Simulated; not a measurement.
**CH₃Br: energies up the ladder**

Aim: energies up the ladder, for CH₃Br, with the cost of each level.

Program: an electronic-structure code. Level of theory: the levels named in each step. These are calculated values, not measurements.

### 1 The system as given

Bond lengths: C1–Br2 1.938 Å, C1–H3 1.084 Å, C1–H4 1.087 Å, C1–H5 1.084 Å. Angles: Br2–C1–H3 108.1°, Br2–C1–H4 107.9°, Br2–C1–H5 108.1°, H3–C1–H4 110.9°, H3–C1–H5 110.8°, H4–C1–H5 110.8°.

Structure file:

```xyz
5

C    -1.6195   -0.0461   -0.0323
Br    0.3174    0.0090    0.0063
H    -1.9218   -0.6881   -0.8520
H    -1.9805    0.9684   -0.1803
H    -1.9640   -0.4438    0.9157
```

### 2 A rough first relaxation, PBE-D4/def2-SVP

Input file input.yaml:

```yaml
crystal:
  periodic: [false, false, false]
  atoms:
    - { symbol: C, position_ang: [-1.61947, -0.04613, -0.03228] }
    - { symbol: Br, position_ang: [0.31743, 0.00904, 0.00632] }
    - { symbol: H, position_ang: [-1.92184, -0.68811, -0.85201] }
    - { symbol: H, position_ang: [-1.98054, 0.96843, -0.18033] }
    - { symbol: H, position_ang: [-1.96403, -0.44383, 0.9157] }
basis:
  gaussian: { orbitals: def2-SVP }
hamiltonian:
  xc: pbe
  dispersion: d4
relax:
  f_tol: 0.03
  max_steps: 200
```

Run with:

```console
$ dft run input.yaml --threads 2 --pin off --max-ram 5120MiB --backend cpu --events-out ev --progress --plain --runs-dir out
```

The runs that follow: Relaxation, PBE0-D4/def2-TZVPP; Frequencies, PBE0-D4/def2-TZVPP; Single point, PBE-D4/def2-TZVPP; Single point, r2SCAN-D4/def2-TZVPP; Single point, B3LYP-D4/def2-TZVPP; Single point, wB97M-V/def2-TZVPP; Single point, B2PLYP/def2-TZVPP; Single point, LDA/def2-TZVPP; Single point, PBE0-D4/def2-SVP; Single point, PBE-D4/def2-SVP; Single point, CCSD(T)/def2-TZVPP; Single point, CCSD(T)/def2-QZVPP.

**Question.** What will these runs give? Wanted: C1–Br2 at PBE0-D4/def2-TZVPP; frequencies at PBE0-D4/def2-TZVPP; energy at CCSD(T)/CBS.

The runs gave:

```
                         quantity             value
     C1–Br2 at PBE0-D4/def2-TZVPP           1.932 Å
frequencies at PBE0-D4/def2-TZVPP  634 to 3208 cm⁻¹
            energy at CCSD(T)/CBS     -71107.134 eV
```

In words: The geometry at PBE0-D4/def2-TZVPP gives a rotational constant B of 0.32196 cm⁻¹ for the commonest isotopes; measured is 0.31916 cm⁻¹ (a printed reference work, data compilation), a miss of +0.9 %. Ground-state constants hold zero-point motion. Measured dipole moment of CH3Br: 1.81 D (NIST CCCBDB Release 22 (SRD 101), experimental dipoles). This calculation gives 1.91 D (+5.6 %). That is PBE0-D4/def2-TZVPP. No mode is imaginary, so the geometry is a minimum. These totals serve in differences with atoms or fragments at the same level; alone they don't rank the methods.

**Sources of the measured values.**

Bromomethane is a symmetric top of C₃ᵥ symmetry, in which a polar single bond along the threefold axis joins a methyl group to bromine. The values below are compiled ones from reference works, and serve as a guide rather than as a fine test of a calculation.

The length of the C–Br bond is given as 1.939 Å from spectroscopy [6], as 1.936 Å in an older literature value [7] and as 193 pm [5]. The rotational constant B, perpendicular to the axis, is 9568.19 MHz [12]; the ground-state B₀ of 0.319160 cm⁻¹ [1] is the same result in other units. Its size fits the isotopologue with ⁷⁹Br, whose mass is the one to use in a comparison.

The polarity of the bond shows in the gas-phase dipole moment, listed as 1.82 D [2], 1.822 D [3] and 1.81 D [4]. The mean polarisability is 5.51 × 10⁻²⁴ cm³, an older value [17].

Infrared spectroscopy of the gas gives all six fundamentals. The C–Br stretch ν₃ lies at 611 cm⁻¹, the methyl rock ν₆ at 953.8 cm⁻¹, and the symmetric and degenerate methyl deformations ν₂ and ν₅ at 1305.1 and 1443.1 cm⁻¹ [1]. The symmetric and degenerate C–H stretches, ν₁ and ν₄, are at 2972 and 3056.3 cm⁻¹ [1]. These are observed, anharmonic frequencies: harmonic ones would be higher, by roughly 4 % for the C–H stretches and by only 1 or 2 % for the C–Br stretch.

Breaking the C–Br bond to give CH₃ and Br takes 294 kJ/mol [5]. A static well depth computed without spin-orbit coupling should be larger, for two reasons. The molecule loses roughly 17 kJ/mol of zero-point energy on dissociation, and spin-orbit coupling lowers the free bromine atom by roughly 15 kJ/mol.

The standard enthalpy of formation of the gas is −35.5 kJ/mol in one reference work [10] and −35.4 kJ/mol in another [11]. An older compilation has −8.4 kcal/mol at 298 K, or about −35 kJ/mol, and −4.72 kcal/mol at 0 K [9]. The two temperatures thus differ by 3.7 kcal/mol, and a computed value has to be matched to the right one. By convention the standard state of bromine at 298 K is the liquid, not gaseous Br₂.

The lone pairs on bromine govern the remaining energies. The first ionisation potential is 10.54 eV, a literature value quoted in a reference work [16], and the proton affinity is 664.2 kJ/mol [8]. In the ultraviolet, the A–X absorption is a continuum with its maximum at 49000 cm⁻¹ [1]; this is the top of a broad band, not an adiabatic excitation energy.

Methyl proton shifts of 2.69 ppm [13], 2.7 ppm [14] and, relative to tetramethylsilane, 2.68 ppm [15] are also tabulated. They are probably solution values, and so are doubtful as data for the free molecule.

Sources

[1] a printed reference work, on electronic states and constants of methyl halide molecules
[2] a printed reference work, on dipole moments of bonds and organic groups
[3] a printed reference work, on permittivity and dipole moments of gases
[4] a printed reference work, on selected electric dipole moments of small molecules
[5] a printed reference work, on naming, properties and preparation of alkyl halides
[6] a printed reference work, on bond lengths and angles of small carbon compounds
[7] a printed reference work, on hydrolysis kinetics and structure of acyl halides
[8] a printed reference work, on gas-phase proton affinities of small molecules
[9] a printed reference work, on thermochemical properties of small carbon compounds
[10] a printed reference work, on standard thermodynamic properties of carbon compounds
[11] a printed reference work, on standard thermodynamic properties of chemical substances
[12] a printed reference work, on rotational energy levels of symmetric rotor molecules
[13] a printed reference work, on organic acidities, proton shifts and infrared bands
[14] a printed reference work, on proton NMR shifts, units and azeotrope tables
[15] a printed reference work, on proton NMR chemical shifts and substituent effects
[16] a printed reference work, on ion-molecule reactions of neopentane with additives
[17] a printed reference work, on dielectric and polar properties of organic molecules

A printed reference work, data compilation reports, for the gas of CH3Br: rotational constant 0.31916 cm⁻¹.

NIST CCCBDB Release 22 (SRD 101), experimental dipoles reports, for the gas of CH3Br: dipole moment 1.81 D.

Run times: 13 of the runs behind this (inputs of 5 atoms) took 0.57 to 46 s of wall time each (median 2.1 s), on 2 threads of Intel Xeon Platinum 8259CL (Skylake/Cascade Lake). For example: PBE-D4/def2-SVP single point, 0.57 s; PBE0-D4/def2-SVP single point, 0.74 s; B3LYP-D4/def2-TZVPP single point, 1.3 s; wB97M-V/def2-TZVPP single point, 3.2 s; PBE0-D4/def2-TZVPP relaxation, 11 s; CCSD(T)/def2-QZVPP single point, 46 s. Each time covers all that its run computed. The hosts were shared, and the program was a development build.
